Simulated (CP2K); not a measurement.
# triplet LiH at 3 levels

Aim: a comparison of 3 runs (UHF/3-21G, UB3LYP/6-31G*, PM3) of triplet LiH. 

Program for the calculation: CP2K 2026.2.

3 further runs of the same task are left out: 1 that didn't finish, 2 set aside as unsound or not needed.

**What is known from experiment.**

Lithium hydride, LiH, free molecule: measured properties

For the X ¹Σ⁺ ground state, reference works give an equilibrium bond length of 1.596 Å [7], with 1.59535 Å [9] and 1.60 Å [10] as further compiled values. The harmonic wavenumber ω_e is 1405.6 cm⁻¹ [7] or 1405.7 cm⁻¹ [6], and the rotational constant B_e is 7.514 cm⁻¹ [7]. Taken with the bond length, this B_e fits ⁷LiH. A rotational constant given simply as B, 7.51 cm⁻¹ [8], matches B_e and not the slightly smaller constant of the vibrational ground level.

The compiled dipole moments are 5.884 D [11], 5.88 D [10] and −5.882 D [12]. The last follows a convention in which a positive sign would put the negative charge on lithium [12], so its minus sign means Li⁺H⁻.

Three lines of the A ¹Σ⁺ – X ¹Σ⁺ system of ⁷LiH were measured by laser-induced fluorescence in a cold supersonic beam, with lithium supplied by laser ablation [5]. From v″ = 0 to v′ = 3, R(0) lies at 805798.1 GHz and R(1) at 805702.4 GHz; from v″ = 1 to v′ = 6, R(0) lies at 797837.6 GHz [5]. The wavemeter's absolute accuracy was ±0.6 GHz, and the frequencies agree with earlier tabulated ones or, for untabulated lines, with values from Dunham coefficients [5]. Each is a transition between single rovibrational levels, to be compared with a calculated level difference and not with a vertical excitation energy.

The compiled energy for dissociation into gaseous atoms is 56 kcal/mol at 0 K [3], and the bond enthalpy at 298 K is 56.91 ± 0.01 kcal/mol [1]. The zero-point energy, about 2 kcal/mol, has to be added to the 0 K value before it is compared with a calculated well depth. The standard enthalpy of formation of the gas is 139.2 kJ/mol [15], which is consistent with the 298 K bond enthalpy.

The compiled electron affinity is 0.342 ± 0.012 eV [4]. Two further compiled values belong to the deuterated molecule, LiD: a first ionization energy of 7.7 ± 0.1 eV [13], and a quadrupole coupling eqQ at the deuteron of 0.033 ± 0.001 MHz, from molecular beam resonance [14]. The isotope shift of the ionization energy is well below the quoted uncertainty.

One compiled dissociation energy, 2.43 eV, is labelled as a room-temperature value [2]. The label is doubtful, since the figure matches the 0 K energy and falls below the 298 K enthalpy.

Sources

[1] a printed reference work, on ionic radii and diatomic bond strengths tables
[2] a printed reference work, on covalent bonding in s-state diatomic molecules
[3] a printed reference work, on heats of formation and dissociation energies
[4] a printed reference work, on electron affinities of molecules and radicals
[5] "A supersonic beam of cold lithium hydride molecules" (2006, arXiv:physics/0612163)
[6] a printed reference work, on ab initio calculations of small molecule properties
[7] a printed reference work, on spectroscopic constants of diatomic molecules
[8] a printed reference work, on rotational energy levels and spectroscopy of linear molecules
[9] a printed reference work, on spectroscopic constants of diatomic molecules
[10] a printed reference work, on bond lengths and dipole moments of small molecules
[11] a printed reference work, on electric dipole moments of small molecules
[12] a printed reference work, on semiempirical orbital calculations compared with observed diatomic molecules
[13] a printed reference work, on gas-phase ionization energies and ion formation enthalpies
[14] a printed reference work, on hyperfine interactions from molecular beam resonance spectroscopy
[15] a printed reference work, on thermodynamic formation data for lead, lithium, magnesium compounds

The runs below aren't set against these values.

## (1) The molecule

LiH has 2 atoms, charge 0, and is taken as a triplet. As SMILES of the parent species, `[LiH]`. The bond length is the one measured for the parent species. That shape belongs to the parent species and isn't relaxed for this state.

Bond lengths: Li1–H2 1.596 Å.

## (2) The energy at UHF/3-21G (run 1)

The input, molecule.xyz:

```xyz
2

Li     0.000000     0.000000     0.000000
H      0.000000     0.000000     1.595700
```

The input, mol.inp:

```
&GLOBAL
    PROJECT mol
    RUN_TYPE ENERGY
    PRINT_LEVEL MEDIUM
&END GLOBAL
&FORCE_EVAL
    METHOD QS
    &DFT
        BASIS_SET_FILE_NAME ./3_21g.basis
        POTENTIAL_FILE_NAME POTENTIAL
        CHARGE 0
        MULTIPLICITY 3
        LSD T
        &QS
            METHOD GAPW
            EPS_DEFAULT 1.0E-10
        &END QS
        &MGRID
            CUTOFF 280
            REL_CUTOFF 50
            NGRIDS 4
        &END MGRID
        &POISSON
            PERIODIC NONE
            POISSON_SOLVER MULTIPOLE
        &END POISSON
        &SCF
            SCF_GUESS ATOMIC
            EPS_SCF 1.0E-06
            MAX_SCF 50
            &OT ON
                MINIMIZER CG
                PRECONDITIONER FULL_ALL
            &END OT
            &OUTER_SCF
                EPS_SCF 1.0E-06
                MAX_SCF 10
            &END OUTER_SCF
        &END SCF
        &XC
            &XC_FUNCTIONAL NONE
            &END XC_FUNCTIONAL
            &HF
                FRACTION 1
                &SCREENING
                    EPS_SCHWARZ 1.0E-10
                    SCREEN_ON_INITIAL_P F
                &END SCREENING
                &INTERACTION_POTENTIAL
                    POTENTIAL_TYPE COULOMB
                &END INTERACTION_POTENTIAL
                &MEMORY
                    MAX_MEMORY 1050
                &END MEMORY
            &END HF
        &END XC
        &PRINT
            &MOMENTS
                PERIODIC F
                REFERENCE COM
                MAX_MOMENT 1
            &END MOMENTS
            &MO_CUBES
                NLUMO 3
                NHOMO -1
                WRITE_CUBE F
            &END MO_CUBES
            &LOWDIN ON
            &END LOWDIN
            &HIRSHFELD OFF
            &END HIRSHFELD
            &MO_MOLDEN ON
                NDIGITS 8
                NLUMO 3
            &END MO_MOLDEN
        &END PRINT
    &END DFT
    &SUBSYS
        &CELL
            ABC [angstrom] 9.4 9.4 11
            PERIODIC NONE
        &END CELL
        &TOPOLOGY
            COORD_FILE_NAME molecule.xyz
            COORD_FILE_FORMAT XYZ
            &CENTER_COORDINATES
            &END CENTER_COORDINATES
        &END TOPOLOGY
        &KIND Li
            BASIS_SET 3-21G
            POTENTIAL ALL
            LEBEDEV_GRID 194
            RADIAL_GRID 100
        &END KIND
        &KIND H
            BASIS_SET 3-21G
            POTENTIAL ALL
            LEBEDEV_GRID 194
            RADIAL_GRID 100
        &END KIND
    &END SUBSYS
&END FORCE_EVAL
```

Launch:

```console
$ OMP_NUM_THREADS=1 cp2k.psmp mol.inp > mol.out
```

The program printed:

```text
CP2K| version string:                                       CP2K version 2026.2
[...]
 GLOBAL| Method name                                                        CP2K
[...]
 GLOBAL| Run type                                                         ENERGY
[...]
 DFT| Spin unrestricted (spin-polarized) Kohn-Sham calculation               UKS
 DFT| Multiplicity                                                             3
[...]
 DFT| Charge                                                                   0
[...]
 QS| Method:                                                                GAPW
[...]
 QS| Density cutoff [a.u.]:                                                140.0
[...]
 QS| Relative density cutoff [a.u.]:                                        25.0
[...]
                             - Atoms:                                          2
[...]
                             - Spherical basis functions:                     11
[...]
 Number of electrons:                                                          3
[...]
     1 OT CG       0.15E+00    0.3     0.57737870        -6.1878584822 -6.19E+00
[...]
    21 OT CG       0.84E-01    0.4     0.00000087        -7.8457931630 -3.56E-12
  *** SCF run converged in    21 steps ***
[...]
  Overlap energy of the core charge distribution:               0.00000000001547
  Self energy of the core charge distribution:                 -7.75760677378165
  Core Hamiltonian energy:                                      0.79175665924215
  Hartree energy:                                               3.06763789241705
  Exchange-correlation energy:                                  0.00000000000000
  Hartree-Fock Exchange energy:                                -2.11490755466960
[...]
                     Mulliken Population Analysis
 #  Atom  Element  Kind  Atomic population (alpha,beta) Net charge  Spin moment
       1     Li       1         2.074297     1.001085    -0.075382     1.073212
       2     H        2         0.925703    -0.001085     0.075382     0.926788
 # Total charge and spin        3.000000     1.000000     0.000000     2.000000
[...]
  Dipole moment [Debye]
    X=  0.4352200E-09 Y=  0.4352206E-09 Z=  0.4726266E+01  Total=      4.7262664
[...]
 HOMO - LUMO gap [eV] :   65.545510
 ENERGY| Total FORCE_EVAL ( QS ) energy [hartree]             -7.845793162975232
[...]
```

Run time: 14 s. Hardware: 1 thread of Arm Neoverse V1, shared host; peak memory 0.53 GiB.

## (3) The energy at UB3LYP/6-31G(d) (spherical functions) (run 2)

molecule.xyz is that of step 2.

The input, qs.inp:

```
&GLOBAL
    PROJECT qs
    RUN_TYPE ENERGY
    PRINT_LEVEL MEDIUM
&END GLOBAL
&FORCE_EVAL
    METHOD Quickstep
    &DFT
        BASIS_SET_FILE_NAME ./6_31gs.basis
        POTENTIAL_FILE_NAME POTENTIAL
        MULTIPLICITY 3
        UKS T
        ! Quickstep
        &QS
            METHOD GAPW
            EPS_DEFAULT 1.0E-10
        &END QS
        &MGRID
            CUTOFF 280
            REL_CUTOFF 50
            NGRIDS 4
        &END MGRID
        &POISSON
            PERIODIC NONE
            POISSON_SOLVER MULTIPOLE
        &END POISSON
        &SCF
            SCF_GUESS ATOMIC
            EPS_SCF 1.0E-06
            MAX_SCF 50
            &OT
                MINIMIZER DIIS
                PRECONDITIONER FULL_SINGLE_INVERSE
            &END OT
            &OUTER_SCF
                EPS_SCF 1.0E-06
                MAX_SCF 10
            &END OUTER_SCF
        &END SCF
        ! exchange and correlation
        &XC
            &XC_FUNCTIONAL
                &HYB_GGA_XC_B3LYP
                &END HYB_GGA_XC_B3LYP
            &END XC_FUNCTIONAL
            &HF
                FRACTION 0.2
                &SCREENING
                    EPS_SCHWARZ 1.0E-10
                &END SCREENING
                &MEMORY
                    MAX_MEMORY 1050
                &END MEMORY
            &END HF
        &END XC
        ! extra output
        &PRINT
            &MOMENTS
                PERIODIC F
                REFERENCE COM
                MAX_MOMENT 1
            &END MOMENTS
            &MO_CUBES
                NLUMO 3
                NHOMO -1
                WRITE_CUBE F
            &END MO_CUBES
            &LOWDIN ON
            &END LOWDIN
            &HIRSHFELD OFF
            &END HIRSHFELD
        &END PRINT
    &END DFT
    ! atoms, cell and kinds
    &SUBSYS
        ! vacuum box
        &CELL
            ABC 9.4 9.4 11
            PERIODIC NONE
        &END CELL
        &TOPOLOGY
            COORD_FILE_NAME molecule.xyz
            COORD_FILE_FORMAT XYZ
            &CENTER_COORDINATES
            &END CENTER_COORDINATES
        &END TOPOLOGY
        &KIND Li
            BASIS_SET 6-31Gs
            POTENTIAL ALL
            LEBEDEV_GRID 194
            RADIAL_GRID 100
        &END KIND
        &KIND H
            BASIS_SET 6-31Gs
            POTENTIAL ALL
            LEBEDEV_GRID 194
            RADIAL_GRID 100
        &END KIND
    &END SUBSYS
&END FORCE_EVAL
```

Launch:

```console
$ OMP_NUM_THREADS=1 cp2k.psmp -i qs.inp -o qs.out
```

The program printed:

```text
CP2K| version string:                                       CP2K version 2026.2
[...]
 GLOBAL| Method name                                                        CP2K
[...]
 GLOBAL| Run type                                                         ENERGY
[...]
 DFT| Spin unrestricted (spin-polarized) Kohn-Sham calculation               UKS
 DFT| Multiplicity                                                             3
[...]
 DFT| Charge                                                                   0
[...]
 FUNCTIONAL| HYB_GGA_XC_B3LYP:
[...]
 QS| Method:                                                                GAPW
[...]
 QS| Density cutoff [a.u.]:                                                140.0
[...]
 QS| Relative density cutoff [a.u.]:                                        25.0
[...]
                             - Atoms:                                          2
[...]
                             - Spherical basis functions:                     16
[...]
 Number of electrons:                                                          3
[...]
     1 OT DIIS     0.80E-01    2.3     0.44053254        -6.2652986240 -6.27E+00
[...]
    35 OT DIIS     0.80E-01    2.1     0.00000078        -7.9590299745 -1.11E-11
  *** SCF run converged in    35 steps ***
[...]
  Overlap energy of the core charge distribution:               0.00000000001547
  Self energy of the core charge distribution:                 -7.75760677378165
  Core Hamiltonian energy:                                      0.74652669847971
  Hartree energy:                                               3.11579699911971
  Exchange-correlation energy:                                 -0.91798581548238
  Hartree-Fock Exchange energy:                                -0.42315615024975
[...]
                     Mulliken Population Analysis
 #  Atom  Element  Kind  Atomic population (alpha,beta) Net charge  Spin moment
       1     Li       1         2.157051     1.001288    -0.158340     1.155763
       2     H        2         0.842949    -0.001288     0.158340     0.844237
 # Total charge and spin        3.000000     1.000000    -0.000000     2.000000
[...]
  Dipole moment [Debye]
    X= -0.4362557E-07 Y=  0.6731907E-07 Z=  0.4184510E+01  Total=      4.1845099
[...]
 HOMO - LUMO gap [eV] :   50.554138
 ENERGY| Total FORCE_EVAL ( QS ) energy [hartree]             -7.959029974531584
[...]
```

It took 78 s on 1 thread of Arm Neoverse V1, shared host; peak memory 0.68 GiB.

## (4) The energy at PM3 (run 3)

The input, molecule.pdb:

```
HETATM    1 Li   MOL A   1       0.000   0.000   0.000  1.00  0.00          LI
HETATM    2 H    MOL A   1       0.000   0.000   1.596  1.00  0.00           H
END
```

The input, run.inp:

```
&GLOBAL
  PROJECT_NAME run
  RUN_TYPE ENERGY
  PRINT_LEVEL MEDIUM
&END GLOBAL
&FORCE_EVAL
  METHOD QUICKSTEP
  &DFT
    MULTIPLICITY 3
    SPIN_POLARIZED T
    # Quickstep
    &QS
      METHOD PM3
      EPS_DEFAULT 1.0E-10
      &SE
        &COULOMB
          CUTOFF [angstrom] 50
          RC_RANGE [angstrom] 0
        &END COULOMB
        &EXCHANGE
          CUTOFF [angstrom] 50
          RC_RANGE [angstrom] 0
        &END EXCHANGE
      &END SE
    &END QS
    # isolated system
    &POISSON
      PERIODIC NONE
      POISSON_SOLVER ANALYTIC
    &END POISSON
    # SCF settings
    &SCF
      SCF_GUESS ATOMIC
      EPS_SCF 1.0E-06
      MAX_SCF 50
      &OT
        MINIMIZER DIIS
        PRECONDITIONER FULL_SINGLE_INVERSE
      &END OT
      &OUTER_SCF
        EPS_SCF 1.0E-06
        MAX_SCF 8
      &END OUTER_SCF
    &END SCF
    # extra output
    &PRINT
      &MOMENTS
        PERIODIC F
        REFERENCE COM
        MAX_MOMENT 1
      &END MOMENTS
      &MO_CUBES
        NLUMO 3
        NHOMO -1
        WRITE_CUBE F
      &END MO_CUBES
      &HIRSHFELD OFF
      &END HIRSHFELD
    &END PRINT
  &END DFT
  &SUBSYS
    &CELL
      ABC 8 8 9.6
      PERIODIC NONE
    &END CELL
    &TOPOLOGY
      COORD_FILE_NAME molecule.pdb
      COORD_FILE_FORMAT PDB
      CONN_FILE_FORMAT OFF
      &CENTER_COORDINATES
      &END CENTER_COORDINATES
    &END TOPOLOGY
  &END SUBSYS
&END FORCE_EVAL
```

Launch:

```console
$ OMP_NUM_THREADS=1 cp2k.psmp -i run.inp > run.out 2>&1
```

The program printed:

```text
CP2K| version string:                                       CP2K version 2026.2
[...]
 GLOBAL| Method name                                                        CP2K
[...]
 GLOBAL| Run type                                                         ENERGY
[...]
                             - Atoms:                                          2
[...]
                             - Spherical basis functions:                      5
[...]
 Number of electrons:                                                          2
[...]
     1 OT DIIS     0.80E-01    0.0     0.09064258        -0.6247355955 -6.25E-01
[...]
    19 OT DIIS     0.80E-01    0.0     0.00000002        -0.6688994977 -7.47E-11
  *** SCF run converged in    19 steps ***
  Core-core repulsion energy [eV]:                              6.28218517140771
  Core Hamiltonian energy [eV]:                               -18.75751276161965
  Two-electron integral energy [eV]:                          -11.45270680730573
  Electronic energy [eV]:                                     -24.48386616527252
  Total energy [eV]:                                          -18.20168099386481
  Atomic reference energy [eV]:                                22.29829249194125
  Heat of formation [kcal/mol]:                                94.47011288494849
[...]
 SE_DIPOLE| Moment [Debye]          0.00000004       0.00000000      -2.35562405
 SE_DIPOLE| Derivative [a.u.]       0.00000000       0.00000000       0.00000000
 *** WARNING in qs_scf_post_se.F:140 :: Printing of MO cube files not ***
 *** implemented for Semi-Empirical method.                           ***
 ENERGY| Total FORCE_EVAL ( QS ) energy [hartree]             -0.668899497718096
[...]
```

It took 0.44 s on 1 thread of Arm Neoverse V1, shared host.

## (5) The series

| run | level | properties | ot minimizer | energy (Eh) | dipole moment (D) | HOMO energy (eV) | ⟨S²⟩ | wall time |
| --- | --- | --- | --- | --- | --- | --- | --- | --- |
| 1 | UHF/3-21G | (lowdin, molden) | CG | -7.845793 | 4.73 | -4.69 | 2.000 | 14 s |
| 2 | UB3LYP/6-31G* (spherical functions) | (lowdin) | DIIS | -7.959030 | 4.18 | -2.86 | 2.000 | 78 s |
| 3 | PM3 | – | DIIS | -0.668899 | 2.36 | – | – | 0.44 s |

## (6) What came out

| quantity | value |
| --- | --- |
| run 3: total energy | -0.66890 Eh |
| run 3: dipole moment | 2.36 D |
| run 3: heat of formation | 94.5 kcal/mol |

**Reading.** The dipole moment (its size) runs from 2.36 D (PM3) to 4.73 D (UHF/3-21G). The two ends differ in method and basis and Hamiltonian. All runs together took 93 s, the longest 78 s.
